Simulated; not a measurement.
# Tungsten hexafluoride (WF₆): a spread of methods and bases

How do the results and run time of tungsten hexafluoride (WF₆) respond when the settings are drawn wide?

Method: the settings change from run to run; program: unnamed code, Gaussian basis.

1 further run of the same task is left out (it didn't finish).

**Experimental background.**

The standard enthalpy of formation of gaseous $\mathrm{WF_6}$ from the elements is compiled as $-1721.7\ \mathrm{kJ\,mol^{-1}}$ [4]. A second reference work gives $-1721\ \mathrm{kJ\,mol^{-1}}$ [3], without stating the physical state; the two figures may share one origin, so their closeness is not independent confirmation.

Photoelectron spectroscopy of the gas resolves six bands, all assigned to ionisation from fluorine 2p orbitals. Four of $\pi$ type lie at $15.35$, $16.07$, $16.83$ and $17.22\ \mathrm{eV}$, and two of $\sigma$ type at $18.45$ and $19.36\ \mathrm{eV}$ [1]. The first of these is the one to set beside a calculated lowest vertical ionisation energy; the others correspond to excited states of the cation. The $\pi$ bands span $1.87\ \mathrm{eV}$, and a gap of $1.23\ \mathrm{eV}$ separates them from the first $\sigma$ band.

The electronic absorption spectrum of the gas also shows six bands, assigned to charge transfer from fluorine 2p orbitals into the empty $t_{2g}\,\pi^*$ level. Those starting from $\pi$ orbitals have maxima at $7.23$, $8.05$, $8.60$ and $8.94\ \mathrm{eV}$, and those starting from $\sigma$ orbitals at $10.03$ and $11.05\ \mathrm{eV}$ [1]. These are excitation energies of the neutral molecule. The attraction between the promoted electron and the hole left on fluorine places each of them several electronvolts below the difference between the ionisation energy of the orbital it starts from and the electron affinity, so they call for an excited-state calculation, not a subtraction of those two quantities. As compiled values, both sets of bands are better suited to testing the order and spacing of levels than to testing agreement at the level of hundredths of an electronvolt.

The electron affinity is the least certain quantity here. One compiled value is $3.51 \pm 0.1\ \mathrm{eV}$, the first of several that the reference work lists [2]. Determinations for this molecule are known to disagree by more than $1\ \mathrm{eV}$, far beyond the quoted uncertainty, so this figure is a doubtful benchmark for a calculated electron affinity.

Sources

[1] a printed reference work, on electronic spectra of transition-metal halide and oxide molecules
[2] a printed reference work, on electron affinities of high-valent halides and oxides
[3] a printed reference work, on high-valent metal fluorides as organic fluorinating agents
[4] a printed reference work, on thermochemistry of gases and solids in plasma processing

The runs below aren't set against these values.

**1. The relaxed structure**

The geometry comes from an earlier relaxation with PBE0-D4 in a triple-zeta def2 set; it is a stationary point, not always the lowest conformer. W takes a core potential in def2 sets; no spin-orbit term is included.

7 atoms, charge 0, spin multiplicity 1.

Atoms are counted from 1 here; the program's logs count them from 0.

Bond lengths: F1–W2 1.834 Å, W2–F3 1.834 Å, W2–F4 1.834 Å, W2–F5 1.834 Å, W2–F6 1.834 Å, W2–F7 1.834 Å. Angles: F1–W2–F3 90.0°, F1–W2–F4 90.0°, F1–W2–F5 90.0°, F1–W2–F6 90.0°, F1–W2–F7 180.0°, F3–W2–F4 90.0°, F3–W2–F5 180.0°, F3–W2–F6 90.0°, F3–W2–F7 90.0°, F4–W2–F5 90.0°, F4–W2–F6 180.0°, F4–W2–F7 90.0°, F5–W2–F6 90.0°, F5–W2–F7 90.0°, F6–W2–F7 90.0°.

**2. B97/def2-TZVPP**

This run has a grid of angular degree 11, relativity set to scalar, the search for lower states set to full.

File in.yaml:

```yaml
crystal:
  periodic: [false, false, false]
  atoms:
    - {symbol: F, position_ang: [-1.097977, -0.082153, -1.466646]}
    - {symbol: W, position_ang: [0.008757, -0.009726, -0.006527]}
    - {symbol: F, position_ang: [-1.397885, -0.455710, 1.081824]}
    - {symbol: F, position_ang: [0.406752, -1.786934, -0.219158]}
    - {symbol: F, position_ang: [1.415193, 0.435452, -1.095473]}
    - {symbol: F, position_ang: [-0.389369, 1.767346, 0.206990]}
    - {symbol: F, position_ang: [1.115829, 0.063624, 1.453290]}
basis:
  gaussian: {orbitals: def2-TZVPP, final_grid: {core_spheres: 5, valence_spheres: 4, degree: 11}}
hamiltonian: {xc: {name: B97}, pseudopotentials: {relativity: scalar}}
scf: {lower_state_search: full}
output: {forces: true}
```

Started as:

```bash
$ dft run in.yaml --threads 2 --pin off --events-out ev --progress --plain --max-ram 32768MiB --backend cpu
```

Log:

```text
Functional definition: B97
  name "B97"
  cite "Becke, J. Chem. Phys. 107, 8554 (1997) doi:10.1063/1.475007"
  parameter cx = 0.1943
  parameter cx0 = 0.8094
  parameter cx1 = 0.5073
  parameter cx2 = 0.7481
  parameter css0 = 0.1737
  parameter css1 = 2.3487
  parameter css2 = -2.4868
  parameter cos0 = 0.9454
  parameter cos1 = 0.7471
  parameter cos2 = -4.5961
  exchange = spin_sum(e_x_unif_s*poly(b97_u_x, cx0, cx1, cx2)) + cx*exact_x
  correlation = spin_sum(e_c_pw_same_spin*poly(b97_u_same, css0, css1, css2))
      + integral(e_c_pw_opposite_spin*poly(b97_u_opposite, cos0, cos1, cos2))
1316 factors; their error is unknown
mean field evaluation 1: about -18137.2055 eV, gradient 9.5e1 eV
mean field evaluation 2: about -18034.7275 eV, gradient 2.8e2 eV
mean field evaluation 4: about -18150.5730 eV, gradient 7.6e0 eV
mean field evaluation 8: about -18150.7270 eV, gradient 4.3e-1 eV
mean field evaluation 16: about -18137.2703 eV, gradient 9.5e1 eV
mean field evaluation 32: about -18132.5532 eV, gradient 4.9e1 eV
mean field evaluation 64: about -18150.7272 eV, gradient 1.3e-2 eV
mean field -18150.72724380 eV, -667.0269232048 hartree, gradient 1.2e-5 eV, S^2 0.000000; 3 other end points of the search recorded, 0 dependent functions left out
the calculation of the forces begins
reference -18150.72727634 eV, -667.0269244006 hartree; 34, 34 occupied and 208, 208 virtual orbitals, 1316 factors
Total energy: -18150.72727634 eV, -667.0269244006 hartree
Relativity: scalar
Atom 0 at    -1.097977    -0.082153    -1.466646 Å, force    -0.390430    -0.025899    -0.514757 eV/Å
Atom 1 at     0.008757    -0.009726    -0.006527 Å, force     0.000005    -0.000053    -0.000004 eV/Å
Atom 2 at    -1.397885    -0.455710     1.081824 Å, force    -0.495982    -0.156930     0.384025 eV/Å
Atom 3 at     0.406752    -1.786934    -0.219158 Å, force     0.140362    -0.626411    -0.075307 eV/Å
Atom 4 at     1.415193     0.435452    -1.095473 Å, force     0.496084     0.157303    -0.383766 eV/Å
Atom 5 at    -0.389369     1.767346     0.206990 Å, force    -0.140303     0.626474     0.074932 eV/Å
Atom 6 at     1.115829     0.063624     1.453290 Å, force     0.390263     0.025516     0.514876 eV/Å
Dipole moment:    -0.000000     0.000007     0.000003 e Å
```

Wall time 37 s (2 threads of AMD EPYC 7R13, shared host); peak memory 0.87 GiB.

Largest force 0.647 eV/Å, dipole 0.00 D.

**3. B97M-V/ANO-RCC-VTZP**

Options: atoms shaken by 0.15 Å, a point charge of 2.00 e beside it, the search for lower states set to off.

File in.yaml:

```yaml
crystal:
  periodic: [false, false, false]
  atoms:
    - {symbol: F, position_ang: [-0.955625, 0.119649, -1.251985]}
    - {symbol: W, position_ang: [0.153878, 0.072583, -0.200714]}
    - {symbol: F, position_ang: [-1.489907, -0.439244, 0.951072]}
    - {symbol: F, position_ang: [0.573465, -2.034550, -0.202379]}
    - {symbol: F, position_ang: [1.735004, 0.386404, -0.959997]}
    - {symbol: F, position_ang: [-0.316355, 1.716810, 0.416519]}
    - {symbol: F, position_ang: [1.055819, 0.097522, 1.484360]}
basis:
  gaussian: {orbitals: ANO-RCC-VTZP, point_charges: [{charge: 2.00, position_ang: [4.368, 0.898, -0.124]}]}
hamiltonian: {xc: {name: B97M-V}}
scf: {lower_state_search: off}
```

Started as:

```bash
$ dft run in.yaml --threads 2 --pin off --events-out ev --progress --plain --max-ram 32768MiB --backend cuda --devices 0, --max-vram 18GiB
```

Log:

```text
Functional definition: B97M-V
  name "B97M-V"
  cite "Mardirossian & Head-Gordon, J. Chem. Phys. 142, 074111 (2015) doi:10.1063/1.4907719"
  cite "Becke, J. Chem. Phys. 107, 8554 (1997) doi:10.1063/1.475007"
  cite "Vydrov & Van Voorhis, J. Chem. Phys. 133, 244103 (2010) doi:10.1063/1.3521275"
  # Of w^i u^j: cxij and so on, Table III.
  parameter cx00 = 1.000
  parameter cx01 = 1.308
  parameter cx02 = 1.901
  parameter cx10 = 0.416
  parameter cx11 = 3.070
  parameter css00 = 1.000
  parameter css02 = -1.855
  parameter css10 = -5.668
  parameter css32 = -20.497
  parameter css42 = -20.364
  parameter cos00 = 1.000
  parameter cos01 = 1.573
  parameter cos03 = -6.298
  parameter cos10 = 2.535
  parameter cos32 = -6.427
  parameter b = 6.0
  parameter c = 0.01
  gx(w, u) = cx00 + cx01*u + cx02*u^2 + (cx10 + cx11*u)*w
  gss(w, u) = css00 + css02*u^2 + css10*w + (css32*w^3 + css42*w^4)*u^2
  gos(w, u) = cos00 + cos01*u + cos03*u^3 + cos10*w + cos32*w^3*u^2
  exchange = spin_sum(e_x_unif_s*gx(b97_w, b97_u_x))
  correlation = spin_sum(e_c_pw_mod_same_spin*gss(b97_w, b97_u_same))
      + integral(e_c_pw_mod_opposite_spin*gos(b97_w_opposite, b97_u_opposite)) + vv10(b, c)
these checks for a lower state are left out or cut short: stability, starts, cluster_reference, orbital_swaps, neighbouring_geometries, increment
2284 factors; their error is unknown
mean field evaluation 1: about -455567.4372 eV, gradient 1.1e2 eV
mean field evaluation 2: about -455043.5815 eV, gradient 5.3e2 eV
mean field evaluation 4: about -455573.3878 eV, gradient 8.3e1 eV
mean field evaluation 8: about -455584.7693 eV, gradient 2.8e0 eV
mean field evaluation 16: about -455584.7570 eV, gradient 1.3e-2 eV
mean field -455584.75700431 eV, -16742.4310134688 hartree, gradient 6.1e-6 eV, S^2 0.000000; 0 other end points of the search recorded, 0 dependent functions left out
reference -455584.75711605 eV, -16742.4310175754 hartree; 64, 64 occupied and 220, 220 virtual orbitals, 2284 factors
Total energy: -455584.75711605 eV, -16742.4310175754 hartree
Relativity: scalar
Checks for a lower state left out: stability, starts, cluster_reference, orbital_swaps, neighbouring_geometries, increment
```

Wall time 21 s (1 × H100 (card shared with other runs) with 2 threads of AMD EPYC 7R13, shared host); peak host memory 1.1 GiB.

**4. wPBEh/def2-TZVPP**

This run has the search for lower states set to full.

File in.yaml:

```yaml
crystal:
  periodic: [false, false, false]
  atoms:
    - {symbol: F, position_ang: [-1.097977, -0.082153, -1.466646]}
    - {symbol: W, position_ang: [0.008757, -0.009726, -0.006527]}
    - {symbol: F, position_ang: [-1.397885, -0.455710, 1.081824]}
    - {symbol: F, position_ang: [0.406752, -1.786934, -0.219158]}
    - {symbol: F, position_ang: [1.415193, 0.435452, -1.095473]}
    - {symbol: F, position_ang: [-0.389369, 1.767346, 0.206990]}
    - {symbol: F, position_ang: [1.115829, 0.063624, 1.453290]}
basis:
  gaussian: {orbitals: def2-TZVPP}
hamiltonian: {xc: {name: wPBEh}}
scf: {lower_state_search: full}
output: {forces: true}
```

Started as:

```bash
$ dft run in.yaml --threads 2 --pin off --events-out ev --progress --plain --max-ram 32768MiB --backend cpu
```

Log:

```text
Functional definition: wPBEh
  name "wPBEh"
  cite "Heyd, Scuseria & Ernzerhof, J. Chem. Phys. 118, 8207 (2003) doi:10.1063/1.1564060"
  cite "Krukau, Vydrov, Izmaylov & Scuseria, J. Chem. Phys. 125, 224106 (2006) doi:10.1063/1.2404663"
  cite "Heyd & Scuseria, J. Chem. Phys. 120, 7274 (2004) doi:10.1063/1.1668634"
  cite "Ernzerhof & Perdew, J. Chem. Phys. 109, 3313 (1998) doi:10.1063/1.476928"
  cite "Perdew, Burke & Ernzerhof, Phys. Rev. Lett. 77, 3865 (1996) doi:10.1103/PhysRevLett.77.3865"
  parent pbe
  parameter a = 0.25
  parameter omega = 0.11/bohr
  exchange = wpbe_x - a*pbe_x_sr(omega) + a*exact_x_sr(omega)
  correlation = pbe_c
1336 factors; their error is unknown
86 factors; integrals over basis functions are off by at most 2.8e-7 eV
mean field evaluation 1: about -18115.4449 eV, gradient 9.3e1 eV
mean field evaluation 2: about -18015.4041 eV, gradient 2.8e2 eV
mean field evaluation 4: about -18128.2366 eV, gradient 7.0e0 eV
mean field evaluation 8: about -18128.4132 eV, gradient 1.0e-1 eV
mean field evaluation 16: about -18115.5306 eV, gradient 9.3e1 eV
mean field evaluation 32: about -18109.7968 eV, gradient 4.9e1 eV
mean field evaluation 64: about -18128.3154 eV, gradient 3.5e0 eV
mean field evaluation 96: about -18128.4132 eV, gradient 2.2e-5 eV
mean field -18128.41321195 eV, -666.2068976593 hartree, gradient 9.1e-6 eV, S^2 0.000000; 3 other end points of the search recorded, 0 dependent functions left out
the calculation of the forces begins
reference -18128.41325575 eV, -666.2068992689 hartree; 34, 34 occupied and 208, 208 virtual orbitals, 1336 factors
Total energy: -18128.41325575 eV, -666.2068992689 hartree
Atom 0 at    -1.097977    -0.082153    -1.466646 Å, force    -0.048136    -0.003686    -0.063012 eV/Å
Atom 1 at     0.008757    -0.009726    -0.006527 Å, force    -0.000003    -0.000061    -0.000013 eV/Å
Atom 2 at    -1.397885    -0.455710     1.081824 Å, force    -0.060799    -0.018799     0.047471 eV/Å
Atom 3 at     0.406752    -1.786934    -0.219158 Å, force     0.017274    -0.076622    -0.009716 eV/Å
Atom 4 at     1.415193     0.435452    -1.095473 Å, force     0.061055     0.019757    -0.046783 eV/Å
Atom 5 at    -0.389369     1.767346     0.206990 Å, force    -0.017119     0.076778     0.008698 eV/Å
Atom 6 at     1.115829     0.063624     1.453290 Å, force     0.047729     0.002633     0.063355 eV/Å
Dipole moment:    -0.000000     0.000007     0.000003 e Å
```

It took 21 s on 2 threads of AMD EPYC 7R13, shared host; peak memory 0.93 GiB.

Largest force 0.079 eV/Å, dipole 0.00 D.

**5. B3LYP/def2-TZVPP**

This run has charge -1, multiplicity 2, the search for lower states set to full.

in.yaml: that of step 4 with these lines changed.

```diff
@@ -12,4 +12,5 @@
   gaussian: {orbitals: def2-TZVPP}
-hamiltonian: {xc: {name: wPBEh}}
+total_charge: -1
+magnetization: {spin_polarized: true, initial_magnetization: 1}
+hamiltonian: {xc: {name: B3LYP}}
 scf: {lower_state_search: full}
-output: {forces: true}
```

Same command.

Log:

```text
Functional definition: B3LYP
  name "B3LYP"
  cite "Stephens, Devlin, Chabalowski & Frisch, J. Phys. Chem. 98, 11623 (1994) doi:10.1021/j100096a001"
  cite "Becke, Phys. Rev. A 38, 3098 (1988) doi:10.1103/PhysRevA.38.3098"
  cite "Lee, Yang & Parr, Phys. Rev. B 37, 785 (1988) doi:10.1103/PhysRevB.37.785"
  cite "Vosko, Wilk & Nusair, Can. J. Phys. 58, 1200 (1980) doi:10.1139/p80-159"
  parameter a0 = 0.2
  parameter ax = 0.72
  parameter ac = 0.81
  exchange = (1 - a0 - ax)*slater_x + ax*b88_x + a0*exact_x
  correlation = (1 - ac)*vwn_rpa_c + ac*lyp_c
1316 factors; their error is unknown
mean field evaluation 1: about -18139.9048 eV, gradient 4.2e1 eV
mean field evaluation 2: about -18116.3436 eV, gradient 1.0e2 eV
mean field evaluation 4: about -18145.3394 eV, gradient 1.9e0 eV
mean field evaluation 8: about -18145.3604 eV, gradient 4.2e-2 eV
mean field evaluation 16: about -18145.4238 eV, gradient 1.1e-2 eV
mean field evaluation 32: about -18145.4239 eV, gradient 6.1e-3 eV
mean field evaluation 64: about -18145.4218 eV, gradient 3.2e-2 eV
mean field evaluation 96: about -18053.6771 eV, gradient 1.3e2 eV
mean field evaluation 128: about -18145.4238 eV, gradient 3.7e-3 eV
mean field evaluation 160: about -18145.3522 eV, gradient 1.9e-1 eV
mean field evaluation 192: about -18145.4239 eV, gradient 4.8e-5 eV
mean field evaluation 224: about -18145.2015 eV, gradient 6.8e0 eV
mean field evaluation 256: about -18145.4041 eV, gradient 7.6e-4 eV
mean field evaluation 288: about -18145.4239 eV, gradient 1.8e-3 eV
mean field evaluation 320: about -18125.4185 eV, gradient 5.9e1 eV
mean field evaluation 352: about -18145.4219 eV, gradient 3.3e-3 eV
mean field evaluation 384: about -18145.4050 eV, gradient 6.5e-2 eV
mean field -18145.42391572 eV, -666.8320294925 hartree, gradient 4.9e-6 eV, S^2 0.751403; 17 other end points of the search recorded, 0 dependent functions left out
reference -18145.42416802 eV, -666.8320387646 hartree; 35, 34 occupied and 207, 208 virtual orbitals, 1316 factors
Total energy: -18145.42416802 eV, -666.8320387646 hartree
```

Run time: 4.2 min. Hardware: 2 threads of AMD EPYC 7R13, shared host; peak memory 1.4 GiB.

⟨S²⟩ 0.751.

(Continued in part 2 of 2.)
